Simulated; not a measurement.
# NaCl: elastic constants

The task, for NaCl: relax the cell, relax to small forces and stress and get the elastic tensor.

The COD entry's cell or inner coordinates are ideal or old and differ from later refinements, so a difference from it is no clean test against experiment.

Program: an electronic-structure code. Level of theory: DFT PBE, scalar-relativistic, plane waves, PAW. These are calculated values, not measurements.

**What was measured.**

From a printed reference work, textbook, original work of 1967, for a bulk crystal of NaCl at 0 K: debye temperature 321 K.

How close the calculation comes is told below.

## Step 1: The starting structure

Symmetry: Fm-3m, No. 225, cubic system. Conventional cell: a = 5.620 Å, b = 5.620 Å, c = 5.620 Å, α = 90.00°, β = 90.00°, γ = 90.00°. Around Na (site symmetry m-3m) lie 6 Cl at 2.81 Å. Around Cl (site symmetry m-3m) lie 6 Na at 2.81 Å.

As a file:

```cif
data_structure
_symmetry_space_group_name_H-M 'Fm-3m'
_symmetry_Int_Tables_number 225
_cell_length_a 5.6200
_cell_length_b 5.6200
_cell_length_c 5.6200
_cell_angle_alpha 90.000
_cell_angle_beta 90.000
_cell_angle_gamma 90.000
_cell_volume 177.50
loop_
_atom_site_label
_atom_site_type_symbol
_atom_site_symmetry_multiplicity
_atom_site_Wyckoff_symbol
_atom_site_fract_x
_atom_site_fract_y
_atom_site_fract_z
_atom_site_occupancy
Na1 Na 4 a 0.00000 0.00000 0.00000 1
Cl1 Cl 4 b 0.50000 0.00000 0.00000 1
```

The structure comes from the Crystallography Open Database.

## Step 2: Quick check of gap, pressure and forces

File input.yaml:

```yaml
crystal:
  lattice:
    - [0.0, 2.81, 2.81]
    - [2.81, 0.0, 2.81]
    - [2.81, 2.81, 0.0]
  atoms:
    - { symbol: Na, position: [0.0, 0.0, 0.0] }
    - { symbol: Cl, position: [0.5, 0.5, 0.5] }
basis:
  ecutwfc: 420
kpoints:
  mp_grid: { grid: [6, 6, 6] }
hamiltonian:
  xc: pbe
scf:
  occupations: { method: gaussian, width: 0.1 }
output:
  forces: true
  stress: true
  eigenvalues: true
```

Launch:

```console
$ dft run input.yaml --threads 1 --pin off --max-ram 3072MiB --backend cpu --events-out ev --progress --plain --runs-dir out
```

The log of the run, cut to the lines that bear on the results:

```text
[...]
SCF converged after 7 iterations
Free energy (F): -2569.549269 eV
[...]
E sigma→0 (E₀):  -2569.549269 eV
Fermi energy:    3.762014 eV
[...]
--- Forces (eV/Å), atoms counted from 1 ---
  atom   1  Na    -0.00000000     0.00000000    -0.00000000
  atom   2  Cl     0.00000000    -0.00000000     0.00000000
[...]
--- Stress (GPa, compression-positive) ---
        1.044567       0.000000      -0.000000
        0.000000       1.044567       0.000000
        0.000000      -0.000000       1.044567
  P = ⅓ Tr σ = 1.0446 GPa (10.446 kbar)
--- Band table (eV; the first three rows and the last of 16) ---
  k-point 0: bands = ["-47.7022", "-19.6134", "-19.6134", "-19.6134", "-11.4937", "1.1865", "1.1865", "1.1865", "6.3354", "12.2296", "12.2296", "12.2296"]
[...]
```

It took 0.8 s on 1 thread of Intel Xeon Platinum 8488C (Sapphire Rapids), shared host; peak memory 0.3 GiB.

The probe gives pressure 1.0 GPa, largest force 0.00 eV/Å, gap on this mesh 5.15 eV. The gap decides the next run's mesh: 8×8×8 points and a smearing of 0.02 eV.

## Step 3: Full relaxation

File input.yaml:

```yaml
crystal:
  lattice:
    - [0.0, 2.81, 2.81]
    - [2.81, 0.0, 2.81]
    - [2.81, 2.81, 0.0]
  atoms:
    - { symbol: Na, position: [0.0, 0.0, 0.0] }
    - { symbol: Cl, position: [0.5, 0.5, 0.5] }
basis:
  ecutwfc: 420
kpoints:
  mp_grid: { grid: [8, 8, 8] }
hamiltonian:
  xc: pbe
scf:
  occupations: { method: gaussian, width: 0.02 }
output:
  forces: true
  stress: true
  eigenvalues: true
  write_density: true
  write_potential: true
  elf: true
  volumetric_format: npy
relax:
  adjacent_minimum: "off"
  f_tol: 0.005
  max_steps: 80
  cell: { stress_tol: 0.05 }
```

Launch:

```console
$ dft run input.yaml --threads 1 --pin off --max-ram 3072MiB --backend cpu --events-out ev --progress --plain --runs-dir out
```

The log of the run:

```text
Warning: RAYON_NUM_THREADS=1 ignored (pool sized by the plan → 1); use --threads N
Engine: dft, x86_64-unknown-linux-gnu
Pseudopotentials: kind: paw
Pseudopotential: Na, paw, valence charge 9, recommended cutoff 420 eV (normal), Na.paw
Pseudopotential: Cl, paw, valence charge 7, recommended cutoff 420 eV (normal), Cl.paw
Functional definition: PBE
  parameter kappa = 0.804
  parameter beta = 0.06672455060314922
  exchange = pbe_x(kappa = kappa, mu = beta*pi^2/3)
  correlation = pbe_c(beta = beta)
Crystal: 2 atoms, lattice volume = 44.376 Å³
Basis set: ecut = 420 eV, 893 PW (Γ), exchange–correlation on 54×54×54 points (8 copies of the dense FFT grid, shifted against one another)
Bands: 12, of which v1, the nominal top of the filled ones, is band 8 counted from 1 (7 counted from 0)
Symmetry: 48 space group operations
Space group: Fm-3m (ITA 225), of the structure as read, at distance tolerance 3.5e-5 Å
k-points: 29 of 512
Non-local potential: Na, projectors of the file, l = 0: 3, l = 1: 2, l = 2: 1
Non-local potential: Cl, projectors of the file, l = 0: 2, l = 1: 2, l = 2: 2
PAW form: soft (Blöchl's): semilocal exchange-correlation on the pseudo side does not see the compensation charge
PAW one-centre angular grid: Na, 110 points (default); XC on 64 Gauss nodes
PAW one-centre angular grid: Cl, 110 points (default); XC on 64 Gauss nodes
Initial density: superposition of atomic densities (neutral atoms: chi_scale 0, normalization atom), corrected by the library's trained network
Initial wavefunctions: pseudopotential atomic-orbital guess
Functional: x = pbe(κ = 0.804, μ = 0.2195149727645171), c = pbe(β = 0.06672455060314922)
SCF iter   1: F=—  HF=-2569.549421 eV  |F-HF|=—  |Δ(HF+E_count)|=         —  Δρ=9.60e-4  dr2=5.72e-4  ethr=1.77e-3  ⟨swp⟩=6.0  Hψ=2055  notcnv=0
preconditioner: auto → none  [insulator: Δε(μ)=5.147 eV  Ē_g=20.968 eV  σ=0.020 eV  W_gap=1.00  n_scr=14 (ndim 8)  ℏωp=20.9 eV  f_vac=0.032  D(μ)=0.00/eV (n_scr^D=0)  ε∞_Penn≈2.0]
SCF iter   2: F=—  HF=-2569.549534 eV  |F-HF|=—  |Δ(HF+E_count)|=   1.14e-4  Δρ=1.08e-3  dr2=7.82e-4  ethr=3.57e-6  ⟨swp⟩=2.0  Hψ=846  notcnv=0
SCF iter   3: F=—  HF=-2569.549325 eV  |F-HF|=—  |Δ(HF+E_count)|=   2.10e-4  Δρ=5.36e-4  dr2=2.01e-4  ethr=3.57e-6  ⟨swp⟩=2.0  Hψ=403  notcnv=0
SCF iter   4: F=—  HF=-2569.549264 eV  |F-HF|=—  |Δ(HF+E_count)|=   6.07e-5  Δρ=2.03e-4  dr2=2.95e-5  ethr=1.26e-6  ⟨swp⟩=2.2  Hψ=409  notcnv=0
SCF iter   5: F=—  HF=-2569.549294 eV  |F-HF|=—  |Δ(HF+E_count)|=   3.07e-5  Δρ=5.04e-5  dr2=1.78e-6  ethr=1.84e-7  ⟨swp⟩=2.0  Hψ=441  notcnv=0
SCF iter   6: F=—  HF=-2569.549294 eV  |F-HF|=—  |Δ(HF+E_count)|=   4.49e-7  Δρ=2.05e-5  dr2=2.93e-7  ethr=1.11e-8  ⟨swp⟩=2.3  Hψ=430  notcnv=0
SCF iter   7: F=-2569.549294 eV  HF=-2569.549294 eV  |F-HF|=3.28e-8  |Δ(HF+E_count)|=   8.27e-8  Δρ=8.02e-6  dr2=4.50e-8  ethr=6.25e-10  ⟨swp⟩=8.2  Hψ=1761  notcnv=0
SCF 1 converged in 7 iterations: F = -2569.549294 eV  dr2 = 4.50e-8
relax step   1: F+E_penalty+E_count = -2569.54929392 eV  Δ(F+E_penalty+E_count) = +0.000e0 eV  max|allowed force component| = 6.303e-30 eV/Å  Δτ_max = 0.0000 Å  P = +1.044 GPa  Ω = 44.376 Å³  (7 SCF iters, dr2 threshold 1.00e-7 eV, accepted)
Crystal: 2 atoms, lattice volume = 45.592 Å³
Initial density: handed on by an earlier stage of this run
Initial wavefunctions: those handed on with the density
iter 1 solved again at ethr=4.68e-6 eV; its pass at ethr=3.10e-3 eV (dr2=7.48e-4 eV) is discarded
SCF iter   1: F=—  HF=-2569.554737 eV  |F-HF|=—  |Δ(HF+E_count)|=         —  Δρ=1.11e-3  dr2=7.58e-4  ethr=4.68e-6  ⟨swp⟩=2.3  Hψ=2522  notcnv=0
preconditioner: auto → none  [insulator: Δε(μ)=5.072 eV  Ē_g=20.848 eV  σ=0.020 eV  W_gap=1.00  n_scr=14 (ndim 8)  ℏωp=20.6 eV  f_vac=0.036  D(μ)=0.00/eV (n_scr^D=0)  ε∞_Penn≈2.0]
SCF iter   2: F=—  HF=-2569.554359 eV  |F-HF|=—  |Δ(HF+E_count)|=   3.77e-4  Δρ=4.64e-4  dr2=8.02e-5  ethr=4.68e-6  ⟨swp⟩=2.0  Hψ=657  notcnv=0
SCF iter   3: F=—  HF=-2569.554386 eV  |F-HF|=—  |Δ(HF+E_count)|=   2.65e-5  Δρ=1.72e-4  dr2=9.39e-6  ethr=5.01e-7  ⟨swp⟩=2.0  Hψ=464  notcnv=0
SCF iter   4: F=—  HF=-2569.554385 eV  |F-HF|=—  |Δ(HF+E_count)|=   1.16e-6  Δρ=2.27e-5  dr2=3.69e-7  ethr=5.87e-8  ⟨swp⟩=2.1  Hψ=413  notcnv=0
SCF iter   5: F=-2569.554385 eV  HF=-2569.554385 eV  |F-HF|=2.43e-8  |Δ(HF+E_count)|=   4.27e-8  Δρ=6.06e-6  dr2=1.41e-8  ethr=1.25e-9  ⟨swp⟩=9.0  Hψ=2363  notcnv=0
SCF 2 converged in 5 iterations: F = -2569.554385 eV  dr2 = 1.41e-8
relax step   2: F+E_penalty+E_count = -2569.55438457 eV  Δ(F+E_penalty+E_count) = -5.091e-3 eV  max|allowed force component| = 5.354e-30 eV/Å  Δτ_max = 0.0000 Å  P = +0.323 GPa  Ω = 45.592 Å³  energy of the carried Pulay correction = -2.567e-5 eV  (5 SCF iters, dr2 threshold 2.00e-7 eV, accepted)
Crystal: 2 atoms, lattice volume = 46.157 Å³
iter 1 solved again at ethr=9.84e-7 eV; its pass at ethr=3.10e-3 eV (dr2=1.57e-4 eV) is discarded
SCF iter   1: F=—  HF=-2569.555008 eV  |F-HF|=—  |Δ(HF+E_count)|=         —  Δρ=5.09e-4  dr2=1.64e-4  ethr=9.84e-7  ⟨swp⟩=2.0  Hψ=2490  notcnv=0
preconditioner: auto → none  [insulator: Δε(μ)=5.012 eV  Ē_g=13.462 eV  σ=0.020 eV  W_gap=1.00  n_scr=14 (ndim 8)  ℏωp=15.5 eV  f_vac=0.036  D(μ)=0.00/eV (n_scr^D=0)  ε∞_Penn≈2.3]
SCF iter   2: F=—  HF=-2569.554978 eV  |F-HF|=—  |Δ(HF+E_count)|=   2.98e-5  Δρ=2.14e-4  dr2=1.72e-5  ethr=9.84e-7  ⟨swp⟩=2.5  Hψ=602  notcnv=0
SCF iter   3: F=—  HF=-2569.554974 eV  |F-HF|=—  |Δ(HF+E_count)|=   4.27e-6  Δρ=8.28e-5  dr2=2.26e-6  ethr=1.07e-7  ⟨swp⟩=2.0  Hψ=452  notcnv=0
SCF iter   4: F=-2569.554974 eV  HF=-2569.554974 eV  |F-HF|=1.98e-8  |Δ(HF+E_count)|=   2.49e-7  Δρ=1.12e-5  dr2=9.24e-8  ethr=1.25e-9  ⟨swp⟩=6.1  Hψ=1973  notcnv=0
SCF 3 converged in 4 iterations: F = -2569.554974 eV  dr2 = 9.24e-8
relax step   3: F+E_penalty+E_count = -2569.55497377 eV  Δ(F+E_penalty+E_count) = -5.892e-4 eV  max|allowed force component| = 2.132e-30 eV/Å  Δτ_max = 0.0000 Å  P = +0.022 GPa  Ω = 46.157 Å³  energy of the carried Pulay correction = -3.737e-5 eV  (4 SCF iters, dr2 threshold 2.00e-7 eV, accepted)
Initial wavefunctions: pseudopotential atomic-orbital guess (no wavefunctions were taken with the density)
iter 1 solved again at ethr=4.30e-6 eV; its pass at ethr=3.10e-3 eV (dr2=6.88e-4 eV) is discarded
SCF iter   1: F=—  HF=-2569.552255 eV  |F-HF|=—  |Δ(HF+E_count)|=         —  Δρ=3.95e-4  dr2=1.76e-6  ethr=4.30e-6  ⟨swp⟩=2.8  Hψ=2908  notcnv=0
eigensolver tolerance schedule: the retry pair's looser diagonalisation over-reported the residual by 388.77 of it (diagonalisation noise at 1.17 of the residual, at the tolerance the schedule requests for it); recorded, not acted on — ethr = c·dr2/N_el stays at c = 1.0e-1
preconditioner: auto → none  [insulator: Δε(μ)=5.003 eV  Ē_g=13.454 eV  σ=0.020 eV  W_gap=1.00  n_scr=14 (ndim 8)  ℏωp=15.5 eV  f_vac=0.036  D(μ)=0.00/eV (n_scr^D=0)  ε∞_Penn≈2.3]
SCF iter   2: F=—  HF=-2569.554365 eV  |F-HF|=—  |Δ(HF+E_count)|=   2.11e-3  Δρ=1.99e-4  dr2=8.01e-7  ethr=1.10e-8  ⟨swp⟩=2.0  Hψ=583  notcnv=0
SCF iter   3: F=—  HF=-2569.554886 eV  |F-HF|=—  |Δ(HF+E_count)|=   5.21e-4  Δρ=8.58e-5  dr2=8.56e-8  ethr=5.01e-9  ⟨swp⟩=2.0  Hψ=551  notcnv=0
SCF iter   4: F=—  HF=-2569.555005 eV  |F-HF|=—  |Δ(HF+E_count)|=   1.18e-4  Δρ=5.92e-6  dr2=1.72e-8  ethr=5.35e-10  ⟨swp⟩=2.0  Hψ=580  notcnv=0
SCF iter   5: F=—  HF=-2569.555005 eV  |F-HF|=—  |Δ(HF+E_count)|=   1.05e-7  Δρ=7.80e-7  dr2=2.98e-10  ethr=1.07e-10  ⟨swp⟩=2.0  Hψ=464  notcnv=0
SCF iter   6: F=—  HF=-2569.555005 eV  |F-HF|=—  |Δ(HF+E_count)|=   1.20e-9  Δρ=3.91e-7  dr2=1.11e-10  ethr=1.87e-12  ⟨swp⟩=2.1  Hψ=557  notcnv=0
SCF iter   7: F=-2569.555005 eV  HF=-2569.555005 eV  |F-HF|=7.28e-12  |Δ(HF+E_count)|=  1.07e-10  Δρ=1.34e-7  dr2=1.37e-11  ethr=1.00e-12  ⟨swp⟩=4.0  Hψ=1474  notcnv=0
SCF 4 converged in 7 iterations: F = -2569.555005 eV  dr2 = 1.37e-11
relax step   4: F+E_penalty+E_count = -2569.55500492 eV  Δ(F+E_penalty+E_count) = -3.114e-5 eV  max|allowed force component| = 3.862e-30 eV/Å  Δτ_max = 0.0000 Å  P = +0.021 GPa  Ω = 46.157 Å³  stress off target by 2.13e-2 GPa  SCF on the basis re-selected at this cell (its energy is not comparable with the rows above)  (7 SCF iters)
basis re-selected at this cell: Δ(F+E_penalty+E_count) = -3.114e-5 eV, ΔP = -0.000 GPa vs the last step (what re-selecting the basis moved, of the pressure what is left beyond the Pulay correction that the steps carried, after the strain that the cell walked since its last selection, with what the two solves' SCF thresholds leave and, on support functions, any second-order correction that the steps lacked; it is no measure of the basis error at this ecutwfc). This SCF's stress stands 2.13e-2 GPa from its target on what of the cell is left free (relax.cell.stress_tol is 5.00e-2 GPa) and its largest allowed force component is 3.86e-30 eV/Å (relax.f_tol is 5.00e-3 eV/Å): within both
SCF converged after 7 iterations
Free energy (F): -2569.555005 eV
Harris-Foulkes:  -2569.555005 eV  (|F-HF|=7.28e-12)
Internal energy: -2569.555005 eV  (E = F + TS)
E sigma→0 (E₀):  -2569.555005 eV
Fermi energy:    3.390179 eV
--- Per-component energies (eV) ---
  E_band       = -238.216248
  E_kinetic    = 282.806789
  E_local      = -1543.732651  (includes V_loc(G=0)·N_el)
  E_nonlocal   = 143.524852
  E_hartree    = 544.599065
  E_xc         = -146.970221
  E_vxc        = -173.218880  (∫ρ·V_xc dr)
  E_paw        = -922.537822  (= ΣΔE_a)
  E_vpaw       = -36.794568  (= ΣTr[D̂ρ^β])
  E_aug_tail   = 0.000057  (compensation charges beyond the density's cutoff)
  E_ewald      = -927.245075
  E_smearing   = -0.000000  (= −TS)
  E_closure    = -0.000000  (closes the sum)
  Σ components = -2569.555005   (vs F -2569.555005, Δ=0.00e0)
--- Forces (eV/Å), atoms counted from 1 ---
  atom   1  Na    -0.00000000     0.00000000    -0.00000000
  atom   2  Cl     0.00000000    -0.00000000     0.00000000
  max |Σ_I F_I| component: 7.53e-30 eV/Å
--- Stress (GPa, compression-positive) ---
        0.021277      -0.000000      -0.000000
       -0.000000       0.021277      -0.000000
       -0.000000      -0.000000       0.021277
  P = ⅓ Tr σ = 0.0213 GPa (0.213 kbar)
--- Band table (eV; the first three rows and the last of 29) ---
  k-point 0: bands = ["-48.0753", "-19.9855", "-19.9855", "-19.9855", "-11.7032", "0.8907", "0.8907", "0.8907", "5.8896", "11.8961", "11.8961", "11.8961"]
  k-point 1: bands = ["-48.0752", "-19.9893", "-19.9858", "-19.9858", "-11.6603", "0.5390", "0.8525", "0.8525", "6.3734", "11.3730", "12.0776", "12.0776"]
  k-point 2: bands = ["-48.0749", "-19.9983", "-19.9865", "-19.9865", "-11.5542", "-0.1561", "0.7633", "0.7633", "7.3440", "10.7965", "12.1401", "12.1401"]
  k-point 28: bands = ["-48.0744", "-19.9979", "-19.9979", "-19.9944", "-11.3362", "-0.2388", "-0.2388", "0.1759", "9.5704", "10.4873", "10.4873", "12.0604"]
--- Relaxed structure (3 steps of the walk, 3 accepted, 1 SCFs on fresh bases) ---
  F+E_penalty+E_count = -2569.55500492 eV   max|allowed force component| = 3.862e-30 eV/Å   (the final SCF, on the basis selected at the relaxed cell)
  cell:  # Å, volume = 46.1567 Å³
    - [-8.916901057567282e-34, 2.847093355742, 2.847093355742]
    - [2.847093355742, -7.961518801399358e-34, 2.847093355742]
    - [2.847093355742, 2.847093355742, 4.7769112808396156e-34]
  atoms:
    - { symbol: Na, position: [4.2836520115406926e-36, -3.926681010566253e-36, -3.926681010579888e-36] }
    - { symbol: Cl, position: [0.5, 0.5, 0.5] }
```

Wall time 5.2 s (1 thread of Intel Xeon Platinum 8488C (Sapphire Rapids), shared host); peak memory 0.33 GiB.

Step by step:

| step | energy from step 1 (eV/cell) | largest force component (eV/Å) | pressure (GPa) | volume (Å³) |
| --- | --- | --- | --- | --- |
| 1 | 0.0000 | 0.0000 | 1.04 | 44.38 |
| 2 | -0.0051 | 0.0000 | 0.32 | 45.59 |
| 3 | -0.0057 | 0.0000 | 0.02 | 46.16 |
| 4 | -0.0057 | 0.0000 | 0.02 | 46.16 |

Step 1 is the start. Step 4 repeats the geometry before it on a plane-wave basis chosen anew for that cell, so its energy need not be comparable with the rows above.

Lengths and angles in the start's conventional setting:

|  | before | after | change |
| --- | --- | --- | --- |
| a (Å) | 5.620 | 5.694 | +1.3 % |
| b (Å) | 5.620 | 5.694 | +1.3 % |
| c (Å) | 5.620 | 5.694 | +1.3 % |
| volume (Å³/atom) | 22.19 | 23.08 | +4.0 % |
| shortest distance (Å) | 2.810 | 2.847 | +1.3 % |
| space group (0.01 Å) | Fm-3m | Fm-3m | same |

Forces and stress were held to the start's 48 operations: a distortion of lower symmetry was not tested.

The maps below are laid out on this run's own conventional cell (a, b, c = 5.694, 5.694, 5.694 Å).

Density in a lattice plane of the grid's cell (edges 5.69 and 5.69 Å, at 0.000 of the third edge), which holds Na and Cl.

Ten even steps from ' ' (0.01 e/Å³) to '@' (20.73 e/Å³):
```
**==..                                      ..==
..                                              
                                                
                                                
                                                
                                                
                                                
                        ..                      
                    ..==**==..                  
                    --##@@##--                  
                    ..==**==..                  
                        ..                      
                                                
                                                
                                                
                                                
                                                
..                                              
**==..                                      ..==
@@##--                                      --##
```
Columns run along the first of these edges and rows up along the second, over one cell in 24 and 20 even steps from the bottom left corner. Atoms in the plane (fractional): Na at (0.00, 0.00), Na at (0.50, 0.50), Cl at (0.00, 0.50), Cl at (0.50, 0.00).

ELF in the same plane.

Ten even steps from ' ' (0.01) to '@' (0.87):
```
==++**==    ==%%@@@@@@##++##@@@@@@%%==    ==**++
##**++..    --##@@@@@@@@@@@@@@@@@@##--    ..++##
::::..      ::++%%@@@@@@@@@@@@@@%%++::      ..::
              ::++##%%@@@@@@%%##++::            
======--..      ..--==========--..      ..--====
@@@@%%##++::                          ::++##%%@@
@@@@@@@@%%++::      ..::::::..      ::++%%@@@@@@
@@@@@@@@@@##--    ..++**####++..    --##@@@@@@@@
++##@@@@@@%%==    ==**++==++**==    ==%%@@@@@@##
..==%%@@@@%%==    ++**--..--**++    ==%%@@@@%%==
++##@@@@@@%%==    ==**++==++**==    ==%%@@@@@@##
@@@@@@@@@@##--    ..++####**++..    --##@@@@@@@@
@@@@@@@@%%++::      ..::::::..      ::++%%@@@@@@
@@@@%%##++::                          ::++##%%@@
======--..      ..--==========--..      ..--====
              ::++##%%@@@@@@%%##++::            
::::..      ::++%%@@@@@@@@@@@@@@%%++::      ..::
####++..    --##@@@@@@@@@@@@@@@@@@##--    ..++**
==++**==    ==%%@@@@@@##++##@@@@@@%%==    ==**++
..--**++    ==%%@@@@%%==..==%%@@@@%%==    ++**--
```
Columns run along the first of these edges and rows up along the second, over one cell in 24 and 20 even steps from the bottom left corner. Atoms in the plane (fractional): Na at (0.00, 0.00), Na at (0.50, 0.50), Cl at (0.00, 0.50), Cl at (0.50, 0.00).

Both are smooth fields of the valence electrons: close to the nuclei they are not physical.

Maxima of ELF outside the ion cores: 0.87 in the shell around Cl, 0.8 Å from Cl.

(Continued in part 2 of 2.)
